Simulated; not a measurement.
**Hydrogen iodide (HI): shape, modes and thermochemistry**

Aim: relax hydrogen iodide (HI) from a cheap starting geometry, check the end point by its vibrations and derive ideal-gas thermochemistry, and look at its orbitals and charge.

Program: an electronic-structure code, Gaussian basis. Level of theory: RKS PBE0-D4/def2-TZVP. These are calculated values, not measurements.

Plan: relaxation at PBE0-D4/def2-TZVP; harmonic vibrations at the same level; a single point in def2-TZVPP for the fields.

**1. Starting geometry**

SMILES `I`, 2 atoms, charge 0, spin multiplicity 1.

Atoms are counted from 1 here; the program's logs count them from 0.

Bond lengths: I1–H2 1.572 Å.

Coordinates:

```xyz
2
charge 0, multiplicity 1
I    -0.6678    0.2400   -0.3380
H     0.6678   -0.2400    0.3380
```

The start is a GFN2-xTB geometry. I takes the def2 core potential; no spin-orbit term is included.

**2. Geometry optimisation, PBE0-D4/def2-TZVP**

in.yaml

```yaml
crystal:
  periodic: [false, false, false]
  atoms:
    - {symbol: I, position_ang: [-0.667760, 0.240000, -0.338000]}
    - {symbol: H, position_ang: [0.667760, -0.240000, 0.338000]}
basis:
  gaussian: {orbitals: def2-TZVP}
hamiltonian: {xc: pbe0, dispersion: d4}
relax: {f_tol: 0.005, max_steps: 150}
```

Launch:

```bash
$ dft run in.yaml --threads 2 --pin off --events-out ev --progress --plain --max-ram 32768MiB --backend cpu
```

The runs that follow: Force constants and modes; Orbitals, density and potential.

Before running them: what should the planned runs give, taken together? Wanted: point group; shift from the start; total energy; dispersion term; dipole moment; wavenumber; zero-point energy; HOMO, LUMO.

The runs gave:

| quantity | value |
| --- | --- |
| point group | C∞v |
| steps | 4 |
| shift from the start (rms) | 0.019 Å |
| total energy | -8117.6423 eV |
| dispersion term | -7 meV |
| dipole moment | 0.51 D |
| wavenumber | 2344 cm⁻¹ |
| zero-point energy | 14.0 kJ/mol |
| entropy at 298.15 K | 206.5 J/(mol K) |
| HOMO, LUMO | -7.94, -0.78 eV |

**Reading.** The atoms moved 0.019 Å (rms) from the start; I1–H2 went from 1.572 to 1.610 Å. All wavenumbers are real, so the end point is a minimum. The stiffest mode, 2344 cm⁻¹, is an I–H stretch. Harmonic hybrid wavenumbers usually lie a few per cent above measured fundamentals. The HOMO lies mostly on I1 89 %; H2 11 % and the LUMO on I1 55 %; H2 45 %.

**Sources of the measured values.**

Hydrogen iodide is a heteronuclear diatomic molecule, described here as a gas by values taken from reference works.

The equilibrium H–I distance from microwave spectroscopy is $1.6090$ Å [9]. Other compilations give $1.608$ Å for the vapour [8] and $1.61$ Å, the latter resting mainly on molecular spectroscopy [7].

Infrared spectroscopy of the vapour places the H–I stretch at $2230\ \mathrm{cm^{-1}}$ [8]. The harmonic stretching constant, from a compilation of 1950, is $2309.53\ \mathrm{cm^{-1}}$ [15]. These are different quantities: anharmonicity puts the observed transition about $80\ \mathrm{cm^{-1}}$ below the harmonic constant, and it is the latter that corresponds to a frequency obtained from the curvature of the potential at its minimum.

For dissociation into gaseous hydrogen and iodine atoms at $298$ K, compiled thermochemical data give $71.3\ \mathrm{kcal\,mol^{-1}}$ [1]. A bond enthalpy at the same temperature, compiled from spectroscopic or mass-spectrometric work, is $71.4 \pm 0.2\ \mathrm{kcal\,mol^{-1}}$ [2], and a further tabulated bond energy is $70.5\ \mathrm{kcal\,mol^{-1}}$ [3]. Relative to a static well depth computed without spin–orbit coupling, the dissociation enthalpy at $298$ K is lowered by roughly $7\ \mathrm{kcal\,mol^{-1}}$ through the spin–orbit stabilisation of the free iodine atom and by roughly $3\ \mathrm{kcal\,mol^{-1}}$ through zero-point motion, while thermal terms raise it by roughly $1\ \mathrm{kcal\,mol^{-1}}$.

The enthalpy of formation of the gas from the elements, with solid iodine as the reference state, is positive. Values at $298$ K are $25.94\ \mathrm{kJ\,mol^{-1}}$ [4] and $25.9\ \mathrm{kJ\,mol^{-1}}$ [5]; another compilation gives a standard value of $26.50 \pm 0.1\ \mathrm{kJ\,mol^{-1}}$ [6]. The difference of about $0.6\ \mathrm{kJ\,mol^{-1}}$ exceeds the uncertainty quoted with the last figure, which is the one to prefer; the two lower values are outdated.

The electric dipole moment is small, with listed magnitudes of $0.45$ D [10] and $0.44$ D [12]. A value in SI units, $1.47 \times 10^{-30}\ \mathrm{C\,m}$ [11], also corresponds to $0.44$ D.

The mean polarisability, expressed as a volume, is $5.45$ Å$^3$ in one compilation [11] and $5.40$ Å$^3$ in an older one [13]. Molar refraction gives $5.12$ Å$^3$ [14], an older value that is somewhat low.

In the deuterated molecule DI, the nuclear quadrupole coupling of $^{127}\mathrm{I}$ has an absolute value of $1823$ MHz [16].

Sources

[1] a printed reference work, on bond dissociation energies of gaseous molecules
[2] a printed reference work, on ionic radii and diatomic bond strengths tables
[3] a printed reference work, on bond properties of heteronuclear diatomic molecules
[4] a printed reference work, on standard thermodynamic data of elements and compounds
[5] a printed reference work, on standard enthalpies of formation of common compounds
[6] a printed reference work, on standard thermodynamic data of inorganic substances
[7] a printed reference work, on bond energies and bond lengths of simple molecules
[8] a printed reference work, on XH stretching frequencies of simple hydrides
[9] a printed reference work, on bond lengths and angles of gas-phase inorganic molecules
[10] a printed reference work, on molecular shape, bond polarity and dipole moments
[11] a printed reference work, on molecular dipole moments, polarizabilities and electron affinities
[12] a printed reference work, on bond lengths and dipole moments of small molecules
[13] a printed reference work, on heats of formation and intermolecular forces of molecules
[14] a printed reference work, on dipole moments and polarizabilities of small molecules
[15] a printed reference work, on vibrational spectra and constants of diatomic molecules
[16] a printed reference work, on nuclear quadrupole coupling in diatomic halides

A printed reference work, monograph reports, for the gas of HI: vibrational band 2230 cm⁻¹.

Liu, Meijer, Perez-Rios, Phys. Chem. Chem. Phys. 22 (2020) 24191 reports, for the gas of HI: dipole moment 0.448 D.

From CRC Handbook of Chemistry and Physics, for the gas of HI at 298.15 K: entropy 206.6 J/mol/K.

Wall time of the runs with 2 atoms in the input: PBE0-D4/def2-TZVPP single point, 0.35 s; PBE0-D4/def2-TZVP relaxation, 2 s; PBE0-D4/def2-TZVP vibrational analysis, 3.6 s. They ran on 2 threads (processor not recorded). This isn't a like-for-like benchmark. The program was a development build.
